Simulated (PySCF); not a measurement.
# SO3 (SMILES O=S(=O)=O): B3LYP/cc-pVTZ

What is the vertical ionisation energy of SO3 at B3LYP/cc-pVTZ? 

Program for the calculation: PySCF 2.14.0.

**Experimental background.**

Sulfur trioxide, SO₃, free molecule

The free SO₃ molecule is planar with D₃h symmetry, its three equivalent S–O bonds having strong multiple-bond character and a length of 1.4198 Å from infrared spectroscopy, a compiled value [8]. Removing one oxygen atom to leave SO₂ takes 342.7 kJ/mol in a reference compilation [7]. A static well depth exceeds the zero-kelvin dissociation energy by roughly 14 kJ/mol, the zero-point energy lost when the bond breaks.

For formation of the gas from the elements, reference works give enthalpies of −94.6 kcal/mol at 298.16 K [1], −94.39 kcal/mol at 298.15 K [2] and −395.4 kJ/mol [3]; these agree to within about 1 kJ/mol. The compiled standard molar entropy of the gas is 256.65 J/(mol K) at 298.15 K [4].

The electrons are firmly held, with a compiled first ionisation energy of 12.82 eV [6]. The oxygen atoms are only weakly basic: the compiled proton affinity is 588.3 kJ/mol [5], well below that of water.

The asymmetric stretch ν₃ is represented by an infrared band at 1396 cm⁻¹, assigned to SO₃ in an SO₂-containing mixed ice irradiated with soft X-rays at 50 K [9]. The same table also lists the band for unirradiated ice at 90 K [9], which makes its assignment to an irradiation product uncertain. It belongs in any case to a molecule in ice, and is a poor reference for the free molecule.

Sources

[1] a printed reference work, on thermodynamic properties and molecular dipole moments tables
[2] a printed reference work, on heats and free energies of formation of compounds
[3] a printed reference work, on standard thermodynamic properties of inorganic and organic substances
[4] a printed reference work, on thermochemical data of inorganic oxides and sulfates
[5] a printed reference work, on gas-phase proton affinities of small molecules
[6] a printed reference work, on ionisation energies of gas-phase atoms and small molecules
[7] a printed reference work, on melting points, boiling points and bond dissociation energies
[8] a printed reference work, on gas-phase molecular structures of inorganic molecules
[9] "The effect of broadband soft X-rays in SO2-containing ices: Implication on the photochemistry of ices towards young stellar objects" (2015, arXiv:1509.00237)

The runs below aren't set against these values.

### Step 1. Starting point

The species is SO3 (4 atoms), meant as a singlet with charge 0. As SMILES, `O=S(=O)=O`. Geometry: relaxed at GFN2-xTB.

Bond lengths: O1–S2 1.418 Å, S2–O3 1.418 Å, S2–O4 1.418 Å. Angles: O1–S2–O3 120.0°, O1–S2–O4 120.0°, O3–S2–O4 120.0°.

### Step 2. The energy at B3LYP/cc-pVTZ

calc.py reads:

```python
from pyscf import gto, dft

mol = gto.Mole()
mol.atom = '''
O       -1.120230      -0.683760       0.536200
S        0.000050      -0.000150      -0.000380
O        1.307630      -0.327510       0.440320
O       -0.187450       1.011420      -0.976150
'''
mol.verbose = 4
mol.basis = 'cc-pvtz'
mol.max_memory = 1860
mol.build()

myscf = dft.RKS(mol, xc='b3lyp')
myscf.conv_tol = 1e-10
myscf.grids.level = 4
myscf.kernel()
if not myscf.converged:
    myscf = myscf.newton().run(myscf.mo_coeff, myscf.mo_occ)

energy = myscf.e_tot
print('E = %.10f Eh' % energy)
```

Run with:

```sh
OMP_NUM_THREADS=1 python calc.py
```

The log of the run:

```text
PySCF version 2.14.0

[INPUT] num. atoms = 4
[INPUT] num. electrons = 40
[INPUT] charge = 0
[INPUT] spin (= nelec alpha-beta = 2S) = 0
[INPUT] symmetry False subgroup None
[INPUT] Mole.unit = angstrom
[INPUT] Symbol           X                Y                Z      unit          X                Y                Z       unit  Magmom
[INPUT]  1 O     -1.120230000000  -0.683760000000   0.536200000000 AA   -2.116927896522  -1.292119134933   1.013271147992 Bohr   0.0
[INPUT]  2 S      0.000050000000  -0.000150000000  -0.000380000000 AA    0.000094486306  -0.000283458919  -0.000718095927 Bohr   0.0
[INPUT]  3 O      1.307630000000  -0.327510000000   0.440320000000 AA    2.471062572265  -0.618904203056   0.832084207168 Bohr   0.0
[INPUT]  4 O     -0.187450000000   1.011420000000  -0.976150000000 AA   -0.354229162050   1.911306796908  -1.844656156494 Bohr   0.0

nuclear repulsion = 184.674443509771
number of shells = 36
number of NR pGTOs = 185
number of NR cGTOs = 124
basis = cc-pvtz
ecp = {}

******** <class 'pyscf.dft.rks.RKS'> ********
method = RKS
initial guess = minao
damping factor = 0
level_shift factor = 0
DIIS = <class 'pyscf.scf.diis.CDIIS'>
diis_start_cycle = 1
diis_space = 8
diis_damp = 0
SCF conv_tol = 1e-10
SCF conv_tol_grad = None
SCF max_cycles = 50
direct_scf = True
direct_scf_tol = 1e-13
XC library pyscf.dft.libxc version 7.0.0
    S. Lehtola, C. Steigemann, M. J.T. Oliveira, and M. A.L. Marques.,  SoftwareX 7, 1–5 (2018)
XC functionals = b3lyp
    P. J. Stephens, F. J. Devlin, C. F. Chabalowski, and M. J. Frisch.,  J. Phys. Chem. 98, 11623 (1994)
radial grids:
    Treutler-Ahlrichs [JCP 102, 346 (1995); DOI:10.1063/1.469408] (M4) radial grids

becke partition: Becke, JCP 88, 2547 (1988); DOI:10.1063/1.454033
pruning grids: <function nwchem_prune>
grids dens level: 4
symmetrized grids: False
atomic radii adjust function: <function treutler_atomic_radii_adjust>
small_rho_cutoff = 0
Set gradient conv threshold to 1e-05
Initial guess from minao.
tot grids = 113472
init E= -625.144601584582
  HOMO = -0.415850643667797  LUMO = -0.1227029103988  gap/eV = 7.97696
cycle= 1 E= -623.637557844495  delta_E= 1.51  |g|= 1.27  |ddm|= 2.18
  HOMO = -0.248322893431411  LUMO = -0.122936360800505  gap/eV = 3.41194
cycle= 2 E= -623.007278947343  delta_E= 0.63  |g|= 2.32  |ddm|= 1.37
  HOMO = -0.345364304493787  LUMO = -0.0856485605035511  gap/eV = 7.06723
cycle= 3 E= -623.916906127151  delta_E= -0.91  |g|= 0.0599  |ddm|= 0.886
  HOMO = -0.360698769739086  LUMO = -0.10019059778933  gap/eV = 7.08879
cycle= 4 E= -623.91734052428  delta_E= -0.000434  |g|= 0.0336  |ddm|= 0.0591
  HOMO = -0.355777150369876  LUMO = -0.0939014824600541  gap/eV = 7.12600
cycle= 5 E= -623.917559021292  delta_E= -0.000218  |g|= 0.00283  |ddm|= 0.0201
  HOMO = -0.355889167116604  LUMO = -0.0937397967315918  gap/eV = 7.13345
cycle= 6 E= -623.917559508945  delta_E= -4.88e-07  |g|= 0.00235  |ddm|= 0.00193
  HOMO = -0.355909198444463  LUMO = -0.0937400970313562  gap/eV = 7.13398
cycle= 7 E= -623.917560484546  delta_E= -9.76e-07  |g|= 0.000375  |ddm|= 0.00119
  HOMO = -0.355925552753451  LUMO = -0.0937575801519749  gap/eV = 7.13395
cycle= 8 E= -623.91756051074  delta_E= -2.62e-08  |g|= 1.83e-05  |ddm|= 0.00018
  HOMO = -0.355926334744531  LUMO = -0.093757372230368  gap/eV = 7.13398
cycle= 9 E= -623.9175605108  delta_E= -5.99e-11  |g|= 2.52e-06  |ddm|= 1.25e-05
  HOMO = -0.355926040818092  LUMO = -0.0937572048345275  gap/eV = 7.13398
Extra cycle  E= -623.917560510801  delta_E= -5.68e-13  |g|= 2.44e-06  |ddm|= 2.25e-06
converged SCF energy = -623.917560510801
E = -623.9175605108 Eh
```

Wall time 20 s (1 thread of Arm Neoverse N1, shared host); peak memory 0.68 GiB.

### Step 3. The doublet cation, same level

input.py reads:

```python
from pyscf import gto, dft

mol = gto.M(
    atom='O -1.120230 -0.683760 0.536200; S 0.000050 -0.000150 -0.000380; O 1.307630 -0.327510 0.440320; O -0.187450 1.011420 -0.976150',
    basis='cc-pvtz',
    verbose=3,
    spin=1,
    charge=1,
    max_memory=1860,
)

ks = dft.UKS(mol)
ks.xc = 'b3lyp'
ks.conv_tol = 1e-10
ks.grids.level = 4
ks.kernel()
if not ks.converged:
    ks = ks.newton().run(ks.mo_coeff, ks.mo_occ)

etot = ks.e_tot
print('E = %.10f Eh' % etot)
```

Run with:

```sh
OMP_NUM_THREADS=1 python input.py
```

The log of the run:

```text
WARN: HOMO -0.415850643667799 >= LUMO -0.415850643667797

converged SCF energy = -623.450589181118  <S^2> = 0.76106788  2S+1 = 2.0110374
E = -623.4505891811 Eh
```

Run time: 44 s. Hardware: 1 thread of Arm Neoverse N1, shared host; peak memory 0.69 GiB.

### Step 4. Results

At B3LYP/cc-pVTZ:

| quantity | value |
| --- | --- |
| singlet SO3: total energy | -623.91756 Eh |
| singlet SO3: dipole moment | 0.00 D |
| singlet SO3: HOMO energy | -9.69 eV |
| singlet SO3: LUMO energy | -2.55 eV |
| singlet SO3: HOMO–LUMO gap | 7.13 eV |
| doublet cation: total energy | -623.45059 Eh |
| doublet cation: HOMO energy (highest over α and β) | -19.25 eV |
| doublet cation: LUMO energy (lowest over α and β) | -15.74 eV |
| doublet cation: ⟨S²⟩ | 0.761 |
| vertical ionisation energy (to the doublet cation) | 12.707 eV |

What this shows: The vertical ionisation energy comes to 12.71 eV (293 kcal/mol). The negative HOMO energy of the first species, 9.69 eV, lies 3.02 eV below that difference.
